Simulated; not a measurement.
**ZnF2 (rutile): relaxing cell and atoms and elastic constants**

Aim: for ZnF2 (rutile), 2 runs in a chain (relaxing cell and atoms and elastic constants).

Program: an electronic-structure code. Level of theory: DFT PBEsol, scalar-relativistic, plane waves, PAW. These are calculated values, not measurements.

**Experimental background.**

**Q: What are the cell and the bond lengths of the ordinary phase?**

A: At ambient pressure $\mathrm{ZnF_2}$ has the tetragonal rutile structure, $P4_2/mnm$. An experimental cell quoted from earlier work has $a = 4.704$ Å and $c = 3.134$ Å at 1 atm [6]. Reference works give $4.7034$ and $3.1335$ Å [8], and $4.72$ and $3.14$ Å [7].

Each zinc has two shorter and four longer bonds to fluorine, compiled as $2.019$ and $2.040$ Å [2], or as $2.012 \pm 0.01$ and $2.046 \pm 0.007$ Å [3]. An old compiled value gives one distance, $2.05$ Å [1], which does not resolve the two sets.

Compiled densities are $4.95$ [14], $4.9$ [12] and $4.84$ g/cm³ [13]. The first fits the cell of [6]; the last is an old value and falls below the X-ray density.

**Q: How does temperature affect a comparison of the cell?**

A: The compiled linear expansion coefficients at room temperature are $11.3 \times 10^{-6}$ /K along the principal axis ($c$) and $8.6 \times 10^{-6}$ /K perpendicular to it [11]. Expansion weakens on cooling, so a room-temperature cell edge exceeds its low-temperature length by only about 0.1 %. Zero-point motion adds a further small expansion relative to a static calculation.

**Q: What is known of the energetics?**

A: The compiled formation enthalpy of the solid from the elements is $-764.4$ kJ/mol [4]; $-182.7$ kcal/mol at 298 K [5] is the same figure in other units. At 0 K it becomes $-182.06$ kcal/mol [5], the better one to set beside a calculation. It still contains zero-point energy, without which it would be more negative by something like 1 kcal/mol.

The lattice energy relative to gaseous ions, from a Born-Haber cycle with older thermochemical data, is $718.3$ kcal/mol [16]. The compiled heat capacity at 298 K is $65.6$ J/(mol K) [9], and the standard entropy is $73.7$ J/(mol K) [10].

**Q: What happens under pressure?**

A: Earlier work found that the rutile form changes to a $\mathrm{CaCl_2}$-type structure at about 4.5 GPa [6]. Raman scattering on anhydrous powder in a diamond anvil cell at room temperature confirms the next step, to the $\mathrm{HP\text{-}PdF_2}$ type, at $10.4$ GPa [6]. Two further transitions were identified, to an $\mathrm{HP1\text{-}AgF_2}$ type at 30 GPa and a $\mathrm{PbCl_2}$ type at 44 GPa, with support from density functional calculations [6].

The change at 30 GPa is gradual; bands at $355$ and $420$ cm⁻¹ at that pressure then stiffen more slowly on compression [6]. These two frequencies belong to the high-pressure phases, not to rutile.

**Q: Is there a core-level measurement?**

A: X-ray photoelectron spectroscopy puts the F 1s level of $\mathrm{ZnF_2}$ at about $684.1$ eV, with C 1s set to $284.8$ eV [15]. The fluoride was part of the layer formed on a zinc battery electrode, whose unsputtered top also held $\mathrm{CF_3}$ species and a little zinc phosphate [15], so the value is not that of a pure crystal.

Sources

[1] a printed reference work, on interionic distances and crystal radii in ionic crystals
[2] a printed reference work, on interatomic distances in binary inorganic crystal structures
[3] a printed reference work, on local distortions in rutile-type oxides and fluorides
[4] a printed reference work, on standard thermochemical data of inorganic substances
[5] a printed reference work, on thermochemical properties of yttrium and zinc compounds
[6] "High-pressure phase transitions of zinc difluoride up to 55 GPa" (2019, arXiv:1912.01850)
[7] a printed reference work, on lattice constants of simple ionic crystals
[8] a printed reference work, on crystal structure types of inorganic solids
[9] a printed reference work, on thermochemical properties of inorganic compounds
[10] a printed reference work, on thermochemical data of inorganic compounds, organic names
[11] a printed reference work, on linear thermal expansion coefficients of inorganic compounds
[12] a printed reference work, on physical constants and phase-change enthalpies of inorganic compounds
[13] a printed reference work, on structure, density and energy gaps of inorganic compounds
[14] a printed reference work, on thermochemical and physical properties of inorganic compounds
[15] "Regulating interfacial reaction through electrolyte chemistry enables gradient interphase for low-temperature zinc metal batteries" (2023, doi:10.1038/s41467-023-41276-9)
[16] a printed reference work, on lattice energies of ionic metal halides

Compared below:

From “High-pressure phase transitions of zinc difluoride up to 55 GPa”, 2019, arxiv:1912.01850, for a bulk crystal of ZnF2: lattice constant a 4.704 Å; lattice constant c 3.134 Å.

How close the calculation comes is told below.

**1. Starting point**

The structure is tetragonal, space group P4_2/mnm (No. 136). The conventional cell has a = 4.704 Å, b = 4.704 Å, c = 3.134 Å, α = 90.00°, β = 90.00°, γ = 90.00°. Zn (site symmetry mmm) has 6 F at 2.02 to 2.04 Å as nearest neighbours. Around F (site symmetry m2m) lie 3 Zn at 2.02 to 2.04 Å.

Structure file:

```cif
data_structure
_symmetry_space_group_name_H-M 'P 1'
_symmetry_Int_Tables_number 1
_cell_length_a 4.7040
_cell_length_b 4.7040
_cell_length_c 3.1340
_cell_angle_alpha 90.000
_cell_angle_beta 90.000
_cell_angle_gamma 90.000
_cell_volume 69.35
loop_
_atom_site_label
_atom_site_type_symbol
_atom_site_fract_x
_atom_site_fract_y
_atom_site_fract_z
_atom_site_occupancy
Zn1 Zn 0.00000 0.00000 0.00000 1
Zn2 Zn 0.50000 0.50000 0.50000 1
F1 F 0.30300 0.30300 0.00000 1
F2 F 0.69700 0.69700 0.00000 1
F3 F 0.19700 0.80300 0.50000 1
F4 F 0.80300 0.19700 0.50000 1
```

**2. Relaxing cell and atoms: ZnF2 (rutile), no spin**

input.yaml reads:

```yaml
crystal:
  lattice:
    - [4.704, 0.0, 0.0]
    - [0.0, 4.704, 0.0]
    - [0.0, 0.0, 3.134]
  atoms:
    - { symbol: Zn, position: [0.0, 0.0, 0.0] }
    - { symbol: Zn, position: [0.5, 0.5, 0.5] }
    - { symbol: F, position: [0.303, 0.303, 0.0] }
    - { symbol: F, position: [0.697, 0.697, 0.0] }
    - { symbol: F, position: [0.197, 0.803, 0.5] }
    - { symbol: F, position: [0.803, 0.197, 0.5] }
scf:
  occupations: { method: fixed }
output:
  forces: true
  stress: true
  eigenvalues: true
  write_density: true
  write_potential: true
  elf: true
  volumetric_format: npy
hamiltonian:
  xc: pbesol
basis:
  ecutwfc: 560
kpoints:
  mp_grid: { grid: [6, 6, 9] }
relax:
  f_tol: 0.001
  max_steps: 60
  cell: { stress_tol: 0.01, p_target: 0 }
```

Launch:

```bash
$ dft run input.yaml --threads 2 --pin off --max-ram 6144MiB --backend cpu --events-out ev --progress --plain --runs-dir out
```

Output:

```text
Warning: RAYON_NUM_THREADS=2 ignored (pool sized by the plan → 2); use --threads N
Engine: dft, x86_64-unknown-linux-gnu
Pseudopotentials: kind: paw
Pseudopotential: Zn, paw, valence charge 12, recommended cutoff 420 eV (normal), Zn.paw
Pseudopotential: F, paw, valence charge 7, recommended cutoff 420 eV (normal), F.paw
Functional definition: PBEsol
  exchange = pbesol_x
  correlation = pbesol_c
Crystal: 6 atoms, lattice volume = 69.348 Å³
Basis set: ecut = 560 eV, 2089 PW (Γ), exchange–correlation on 80×80×50 points (8 copies of the dense FFT grid, shifted against one another)
Bands: 32, of which v1, the nominal top of the filled ones, is band 26 counted from 1 (25 counted from 0)
Symmetry: 16 space group operations
Space group: P42/mnm (ITA 136), of the structure as read, at distance tolerance 4.1e-5 Å
k-points: 50 of 324
Non-local potential: Zn, projectors of the file, l = 0: 2, l = 1: 2, l = 2: 3, l = 3: 1
Non-local potential: F, projectors of the file, l = 0: 2, l = 1: 2, l = 2: 1
PAW form: soft (Blöchl's): semilocal exchange-correlation on the pseudo side does not see the compensation charge
PAW frozen core: Zn, regenerated for the run's functional, and the local potential with it (the file was generated under x = pbe(κ = 0.804, μ = 0.2195149727645171), c = pbe(β = 0.06672455060314922))
PAW frozen core: F, regenerated for the run's functional, and the local potential with it (the file was generated under x = pbe(κ = 0.804, μ = 0.2195149727645171), c = pbe(β = 0.06672455060314922))
PAW one-centre angular grid: Zn, 590 points (default); XC on 64 Gauss nodes
PAW one-centre angular grid: F, 110 points (default); XC on 64 Gauss nodes
Initial density: superposition of atomic densities (neutral atoms: chi_scale 0, normalization atom), corrected by the library's trained network
Initial wavefunctions: pseudopotential atomic-orbital guess
Functional: x = pbesol(κ = 0.804, μ = 0.12345679012345678), c = pbesol(β = 0.046)
SCF iter   1: F=—  HF=-9766.229230 eV  |F-HF|=—  |Δ(HF+E_count)|=         —  Δρ=1.58e-2  dr2=1.07e-1  ethr=1.77e-3  ⟨swp⟩=5.2  Hψ=6207  notcnv=0  defer=198
preconditioner: auto → Resta (q_TF=auto, 2.600 Å⁻¹)  ε∞=5.0  [insulator: Δε(μ)=3.319 eV  Ē_g=15.988 eV  n_scr=18 (ndim 8)  ℏωp=32.2 eV  f_vac=0.123  ε∞_Penn≈5.0]
SCF iter   2: F=—  HF=-9766.195633 eV  |F-HF|=—  |Δ(HF+E_count)|=   3.36e-2  Δρ=2.18e-3  dr2=1.16e-3  ethr=2.06e-4  ⟨swp⟩=2.2  Hψ=3235  notcnv=0  defer=200
SCF iter   3: F=—  HF=-9766.195741 eV  |F-HF|=—  |Δ(HF+E_count)|=   1.08e-4  Δρ=1.20e-3  dr2=4.91e-4  ethr=2.24e-6  ⟨swp⟩=2.0  Hψ=2237  notcnv=0  defer=200
SCF iter   4: F=—  HF=-9766.195849 eV  |F-HF|=—  |Δ(HF+E_count)|=   1.07e-4  Δρ=2.46e-4  dr2=2.28e-5  ethr=9.44e-7  ⟨swp⟩=2.4  Hψ=2542  notcnv=0  defer=200
SCF iter   5: F=—  HF=-9766.195869 eV  |F-HF|=—  |Δ(HF+E_count)|=   2.01e-5  Δρ=9.46e-5  dr2=4.07e-6  ethr=4.39e-8  ⟨swp⟩=2.0  Hψ=2613  notcnv=0  defer=91
SCF iter   6: F=—  HF=-9766.195877 eV  |F-HF|=—  |Δ(HF+E_count)|=   8.02e-6  Δρ=1.89e-5  dr2=1.72e-7  ethr=7.84e-9  ⟨swp⟩=2.0  Hψ=2667  notcnv=0  defer=91
SCF iter   7: F=-9766.195877 eV  HF=-9766.195877 eV  |F-HF|=6.24e-9  |Δ(HF+E_count)|=   2.92e-7  Δρ=2.73e-6  dr2=4.43e-9  ethr=1.92e-10  ⟨swp⟩=13.0  Hψ=12962  notcnv=0
SCF 1 converged in 7 iterations: F = -9766.195877 eV  dr2 = 4.43e-9
relax step   1: F+E_penalty+E_count = -9766.19587715 eV  Δ(F+E_penalty+E_count) = +0.000e0 eV  max|allowed force component| = 2.871e-2 eV/Å  Δτ_max = 0.0000 Å  P = +0.283 GPa  Ω = 69.348 Å³  (7 SCF iters, dr2 threshold 1.00e-7 eV, accepted)
Crystal: 6 atoms, lattice volume = 69.438 Å³
Initial density: handed on by an earlier stage of this run
Initial wavefunctions: those handed on with the density
iter 1 solved again at ethr=5.36e-8 eV; its pass at ethr=3.10e-3 eV (dr2=2.79e-5 eV) is discarded
SCF iter   1: F=—  HF=-9766.196147 eV  |F-HF|=—  |Δ(HF+E_count)|=         —  Δρ=2.52e-4  dr2=2.77e-5  ethr=5.36e-8  ⟨swp⟩=2.0  Hψ=6405  notcnv=0  defer=151
preconditioner: auto → Resta (q_TF=auto, 2.600 Å⁻¹)  ε∞=5.0  [insulator: Δε(μ)=3.428 eV  Ē_g=16.051 eV  n_scr=18 (ndim 8)  ℏωp=32.1 eV  f_vac=0.118  ε∞_Penn≈5.0]
SCF iter   2: F=—  HF=-9766.196170 eV  |F-HF|=—  |Δ(HF+E_count)|=   2.29e-5  Δρ=1.09e-4  dr2=3.67e-6  ethr=5.33e-8  ⟨swp⟩=2.0  Hψ=2540  notcnv=0  defer=163
SCF iter   3: F=—  HF=-9766.196168 eV  |F-HF|=—  |Δ(HF+E_count)|=   1.72e-6  Δρ=5.91e-5  dr2=1.91e-6  ethr=7.06e-9  ⟨swp⟩=2.0  Hψ=2579  notcnv=0  defer=163
SCF iter   4: F=-9766.196168 eV  HF=-9766.196168 eV  |F-HF|=5.34e-8  |Δ(HF+E_count)|=   5.38e-7  Δρ=1.63e-5  dr2=1.20e-7  ethr=7.87e-10  ⟨swp⟩=10.8  Hψ=13031  notcnv=0
SCF 2 converged in 4 iterations: F = -9766.196168 eV  dr2 = 1.20e-7
relax step   2: F+E_penalty+E_count = -9766.19616789 eV  Δ(F+E_penalty+E_count) = -2.907e-4 eV  max|allowed force component| = 2.475e-2 eV/Å  Δτ_max = 0.0009 Å  P = +0.151 GPa  Ω = 69.438 Å³  energy of the carried Pulay correction = -1.812e-5 eV  (4 SCF iters, dr2 threshold 4.09e-7 eV, accepted)
Crystal: 6 atoms, lattice volume = 69.621 Å³
iter 1 solved again at ethr=3.54e-7 eV; its pass at ethr=3.10e-3 eV (dr2=1.84e-4 eV) is discarded
SCF iter   1: F=—  HF=-9766.196749 eV  |F-HF|=—  |Δ(HF+E_count)|=         —  Δρ=8.92e-4  dr2=1.81e-4  ethr=3.54e-7  ⟨swp⟩=2.0  Hψ=6626  notcnv=0  defer=200
preconditioner: auto → Resta (q_TF=auto, 2.599 Å⁻¹)  ε∞=5.0  [insulator: Δε(μ)=3.446 eV  Ē_g=16.033 eV  n_scr=18 (ndim 8)  ℏωp=32.1 eV  f_vac=0.120  ε∞_Penn≈5.0]
SCF iter   2: F=—  HF=-9766.196707 eV  |F-HF|=—  |Δ(HF+E_count)|=   4.25e-5  Δρ=4.35e-4  dr2=3.17e-5  ethr=3.48e-7  ⟨swp⟩=2.0  Hψ=2395  notcnv=0  defer=106
SCF iter   3: F=—  HF=-9766.196727 eV  |F-HF|=—  |Δ(HF+E_count)|=   2.01e-5  Δρ=1.55e-4  dr2=8.74e-6  ethr=6.10e-8  ⟨swp⟩=2.0  Hψ=2609  notcnv=0  defer=91
SCF iter   4: F=—  HF=-9766.196725 eV  |F-HF|=—  |Δ(HF+E_count)|=   2.42e-6  Δρ=4.31e-5  dr2=6.90e-7  ethr=1.68e-8  ⟨swp⟩=2.0  Hψ=2592  notcnv=0  defer=91
SCF iter   5: F=-9766.196725 eV  HF=-9766.196725 eV  |F-HF|=9.45e-8  |Δ(HF+E_count)|=   4.07e-7  Δρ=1.76e-5  dr2=1.46e-7  ethr=3.42e-10  ⟨swp⟩=13.2  Hψ=15081  notcnv=0
SCF 3 converged in 5 iterations: F = -9766.196725 eV  dr2 = 1.46e-7
relax step   3: F+E_penalty+E_count = -9766.19672498 eV  Δ(F+E_penalty+E_count) = -5.571e-4 eV  max|allowed force component| = 3.058e-3 eV/Å  Δτ_max = 0.0043 Å  P = -0.047 GPa  Ω = 69.621 Å³  energy of the carried Pulay correction = -5.489e-5 eV  (5 SCF iters, dr2 threshold 1.78e-7 eV, accepted)
[... 9 lines left out ...]
relax step   4: F+E_penalty+E_count = -9766.19676238 eV  Δ(F+E_penalty+E_count) = -3.740e-5 eV  max|allowed force component| = 1.217e-3 eV/Å  Δτ_max = 0.0007 Å  P = -0.006 GPa  Ω = 69.613 Å³  energy of the carried Pulay correction = -5.342e-5 eV  (4 SCF iters, dr2 threshold 5.25e-8 eV, accepted)
[... 8 lines left out ...]
relax step   5: F+E_penalty+E_count = -9766.19676750 eV  Δ(F+E_penalty+E_count) = -5.120e-6 eV  max|allowed force component| = 6.602e-5 eV/Å  Δτ_max = 0.0003 Å  P = -0.001 GPa  Ω = 69.613 Å³  energy of the carried Pulay correction = -5.341e-5 eV  (4 SCF iters, dr2 threshold 3.57e-9 eV, accepted)
Initial wavefunctions: pseudopotential atomic-orbital guess (no wavefunctions were taken with the density)
iter 1 solved again at ethr=4.90e-8 eV; its pass at ethr=3.10e-3 eV (dr2=2.55e-5 eV) is discarded
SCF iter   1: F=—  HF=-9766.196788 eV  |F-HF|=—  |Δ(HF+E_count)|=         —  Δρ=1.39e-5  dr2=7.76e-9  ethr=4.90e-8  ⟨swp⟩=3.2  Hψ=10306  notcnv=0  defer=200
SCF iter   2: F=—  HF=-9766.196816 eV  |F-HF|=—  |Δ(HF+E_count)|=   2.85e-5  Δρ=7.19e-6  dr2=2.38e-9  ethr=1.49e-11  ⟨swp⟩=3.0  Hψ=3362  notcnv=0  defer=195
SCF iter   3: F=—  HF=-9766.196817 eV  |F-HF|=—  |Δ(HF+E_count)|=   2.81e-7  Δρ=2.39e-6  dr2=4.89e-10  ethr=4.57e-12  ⟨swp⟩=2.0  Hψ=2609  notcnv=0  defer=195
SCF iter   4: F=—  HF=-9766.196817 eV  |F-HF|=—  |Δ(HF+E_count)|=   3.08e-8  Δρ=2.13e-7  dr2=2.79e-11  ethr=1.00e-12  ⟨swp⟩=2.0  Hψ=2609  notcnv=0  defer=195
SCF iter   5: F=—  HF=-9766.196817 eV  |F-HF|=—  |Δ(HF+E_count)|=  4.37e-11  Δρ=1.17e-7  dr2=6.37e-12  ethr=1.00e-12  ⟨swp⟩=1.0  Hψ=1509  notcnv=0  defer=195
SCF iter   6: F=-9766.196817 eV  HF=-9766.196817 eV  |F-HF|=0.00e0  |Δ(HF+E_count)|=  5.09e-11  Δρ=2.34e-8  dr2=1.81e-13  ethr=1.00e-12  ⟨swp⟩=9.9  Hψ=8807  notcnv=0
SCF 6 converged in 6 iterations: F = -9766.196817 eV  dr2 = 1.81e-13
relax step   6: F+E_penalty+E_count = -9766.19681658 eV  Δ(F+E_penalty+E_count) = -4.908e-5 eV  max|allowed force component| = 6.134e-5 eV/Å  Δτ_max = 0.0000 Å  P = -0.001 GPa  Ω = 69.613 Å³  stress off target by 1.18e-3 GPa  SCF on the basis re-selected at this cell (its energy is not comparable with the rows above)  (6 SCF iters)
basis re-selected at this cell: Δ(F+E_penalty+E_count) = -4.908e-5 eV, ΔP = +0.000 GPa vs the last step (what re-selecting the basis moved, of the pressure what is left beyond the Pulay correction that the steps carried, after the strain that the cell walked since its last selection, with what the two solves' SCF thresholds leave and, on support functions, any second-order correction that the steps lacked; it is no measure of the basis error at this ecutwfc). This SCF's stress stands 1.18e-3 GPa from its target on what of the cell is left free (relax.cell.stress_tol is 1.00e-2 GPa) and its largest allowed force component is 6.13e-5 eV/Å (relax.f_tol is 1.00e-3 eV/Å): within both
SCF converged after 6 iterations
Free energy (F): -9766.196817 eV
Harris-Foulkes:  -9766.196817 eV  (|F-HF|=0.00e0)
Internal energy: -9766.196817 eV  (E = F + TS)
E sigma→0 (E₀):  -9766.196817 eV
Fermi energy:    3.542588 eV
--- Per-component energies (eV) ---
  E_band       = -110.808808
  E_kinetic    = 1083.826723
  E_local      = -5775.114545  (includes V_loc(G=0)·N_el)
  E_nonlocal   = 1549.379193
  E_hartree    = 2312.178086
  E_xc         = -580.137427
  E_vxc        = -503.593165  (∫ρ·V_xc dr)
  E_paw        = -4376.558034  (= ΣΔE_a)
  E_vpaw       = -1089.665009  (= ΣTr[D̂ρ^β])
  E_aug_tail   = 0.001793  (compensation charges beyond the density's cutoff)
  E_ewald      = -3981.537086
  E_core_change = 1.764480  (= ΣΔE_core)
  E_smearing   = -0.000000  (= −TS)
  E_closure    = -0.000000  (closes the sum)
  Σ components = -9766.196817   (vs F -9766.196817, Δ=0.00e0)
--- Forces (eV/Å), atoms counted from 1 ---
  atom   1  Zn     0.00000000     0.00000000     0.00000000
  atom   2  Zn    -0.00000000     0.00000000     0.00000000
  atom   3  F      0.00006134     0.00006134     0.00000000
  atom   4  F     -0.00006134    -0.00006134     0.00000000
  atom   5  F     -0.00006134     0.00006134     0.00000000
  atom   6  F      0.00006134    -0.00006134     0.00000000
  max |Σ_I F_I| component: 0.00e0 eV/Å
--- Stress (GPa, compression-positive) ---
       -0.001184       0.000000       0.000000
        0.000000      -0.001184       0.000000
        0.000000       0.000000       0.000517
  P = ⅓ Tr σ = -0.0006 GPa (-0.006 kbar)
--- Band table (eV; the first three rows and the last of 50) ---
  k-point 0: bands = ["-18.1606", "-17.3736", "-17.3736", "-17.3386", "-2.6864", "-1.8015", "-1.0315", "-1.0315", "-0.9565", "0.1944", "0.1944", "0.3495", "0.4489", "0.5191", "0.5619", "0.5619", "0.6198", "1.0180", "1.5297", "1.9335", "2.0649", "2.0649", "2.4346", "3.2428", "3.2428", "3.5426", "7.0003", "12.8588", "13.0965", "13.0965", "16.8833", "16.9781"]
  k-point 1: bands = ["-18.1188", "-17.3677", "-17.3677", "-17.3432", "-2.5855", "-1.7593", "-1.0586", "-1.0586", "-0.8837", "-0.0314", "0.2922", "0.2922", "0.3661", "0.4993", "0.4993", "0.5210", "0.6183", "1.2942", "1.2973", "1.9213", "2.0801", "2.0801", "2.3764", "3.0864", "3.0864", "3.4468", "7.4421", "12.9298", "13.4385", "13.4385", "16.8982", "16.9320"]
  k-point 2: bands = ["-18.0030", "-17.3639", "-17.3525", "-17.3525", "-2.3044", "-1.6522", "-1.0720", "-1.0720", "-0.6765", "-0.6040", "0.0038", "0.2794", "0.2794", "0.5122", "0.5306", "0.5306", "0.6065", "0.9746", "1.6312", "1.8885", "2.0938", "2.0938", "2.2209", "2.7675", "2.7675", "3.1662", "8.5133", "13.0357", "14.3203", "14.3203", "16.4609", "17.0815"]
  k-point 49: bands = ["-17.5501", "-17.5501", "-17.3604", "-17.3604", "-1.9352", "-1.9352", "-1.1645", "-1.1645", "-0.8977", "-0.8977", "-0.4828", "-0.4828", "0.3177", "0.3177", "0.6784", "0.6784", "0.9743", "0.9743", "2.0143", "2.0143", "2.1037", "2.1037", "2.4257", "2.4257", "2.7296", "2.7296", "11.5863", "11.5863", "14.7983", "14.7983", "15.8136", "15.8136"]
--- Relaxed structure (5 steps of the walk, 5 accepted, 1 SCFs on fresh bases) ---
  F+E_penalty+E_count = -9766.19681658 eV   max|allowed force component| = 6.134e-5 eV/Å   (the final SCF, on the basis selected at the relaxed cell)
  cell:  # Å, volume = 69.6132 Å³
    - [4.717664569622972, -1.9983794061319796e-34, 0.0]
    - [-1.9983794061319796e-34, 4.717664569622972, 0.0]
    - [0.0, 0.0, 3.1277879157393054]
  atoms:
    - { symbol: Zn, position: [2.6889934833469862e-20, 3.8414192619242656e-20, 0.0] }
    - { symbol: Zn, position: [0.5, 0.5, 0.49999999999999994] }
    - { symbol: F, position: [0.3038512143795605, 0.3038512143795605, 0.0] }
    - { symbol: F, position: [0.6961487856204395, 0.6961487856204395, 0.0] }
    - { symbol: F, position: [0.19614878562043955, 0.8038512143795605, 0.49999999999999994] }
    - { symbol: F, position: [0.8038512143795605, 0.19614878562043955, 0.49999999999999994] }
```

It took 17 s on 2 threads of Intel Xeon 6975P-C (Granite Rapids), shared host; peak memory 0.49 GiB.

The steps of the relaxation:

| step | E - E(step 1) (eV/cell) | largest force component (eV/Å) | pressure (GPa) | volume (Å³) |
| --- | --- | --- | --- | --- |
| 1 | 0.0000 | 0.0287 | 0.28 | 69.35 |
| 2 | -0.0003 | 0.0247 | 0.15 | 69.44 |
| 3 | -0.0008 | 0.0031 | -0.05 | 69.62 |
| 4 | -0.0009 | 0.0012 | -0.01 | 69.61 |
| 5 | -0.0009 | 0.0001 | 0.00 | 69.61 |
| 6 | -0.0009 | 0.0001 | 0.00 | 69.61 |

Step 1 is the start. Step 6 repeats the geometry before it on a plane-wave basis chosen anew for that cell, so its energy need not be comparable with the rows above.

«Before» is this run's own start.

|  | before | after | change |
| --- | --- | --- | --- |
| a (Å) | 4.704 | 4.718 | +0.3 % |
| b (Å) | 4.704 | 4.718 | +0.3 % |
| c (Å) | 3.134 | 3.128 | -0.2 % |
| volume (Å³/atom) | 11.56 | 11.60 | +0.4 % |
| shortest distance (Å) | 2.016 | 2.027 | +0.6 % |
| space group (0.01 Å) | P4_2/mnm | P4_2/mnm | same |

Forces and stress were held to the start's 16 operations: a distortion of lower symmetry was not tested.

Density in a lattice plane of the grid's cell (edges 4.72 and 4.72 Å, at 0.000 of the third edge), which holds Zn and F.

Ten even steps from '0' (0.01 e/Å³) to '9' (46.56 e/Å³):
```
531000000000000000000013
100000000000000000000001
000000000000000000000000
000000000000000000000000
000000000000000122100000
000000000000000122200000
000000000000000122100000
000000000000000001000000
000000000000000000000000
000000000000000000000000
000000000000000000000000
000000010000000000000000
000000122100000000000000
000000222100000000000000
000000122100000000000000
000000000000000000000000
000000000000000000000000
110000000000000000000000
531000000000000000000013
962000000000000000000026
```
Columns run along the first of these edges and rows up along the second, over one cell in 24 and 20 even steps from the bottom left corner. Atoms in the plane (fractional): Zn at (0.00, 0.00), F at (0.30, 0.30), F at (0.70, 0.70).

ELF in the same plane.

Ten even steps from '0' (0.00) to '9' (0.82):
```
000011000000001121111000
000111000000134565311100
111110000000368898852111
111100000001589999996211
000000000002699987899620
000000000002699865799731
000000000001589977899841
000000000001368999999731
000001222100136899987520
000245666420002466654200
002578999863100122210000
013799999986310000000000
014899877998510000000000
013799756899620000000000
002699878999620000000000
111269999998510000000111
111125889886300000001111
000111356543100000011100
000011112110000000011000
000011000000000000011000
```
Columns run along the first of these edges and rows up along the second, over one cell in 24 and 20 even steps from the bottom left corner. Atoms in the plane (fractional): Zn at (0.00, 0.00), F at (0.30, 0.30), F at (0.70, 0.70).

Both are smooth fields of the valence electrons: close to the nuclei they are not physical.

The highest ELF values outside the cores: 0.83 in the shell around F, 0.6 Å from F.

[end of part 1 of 2]
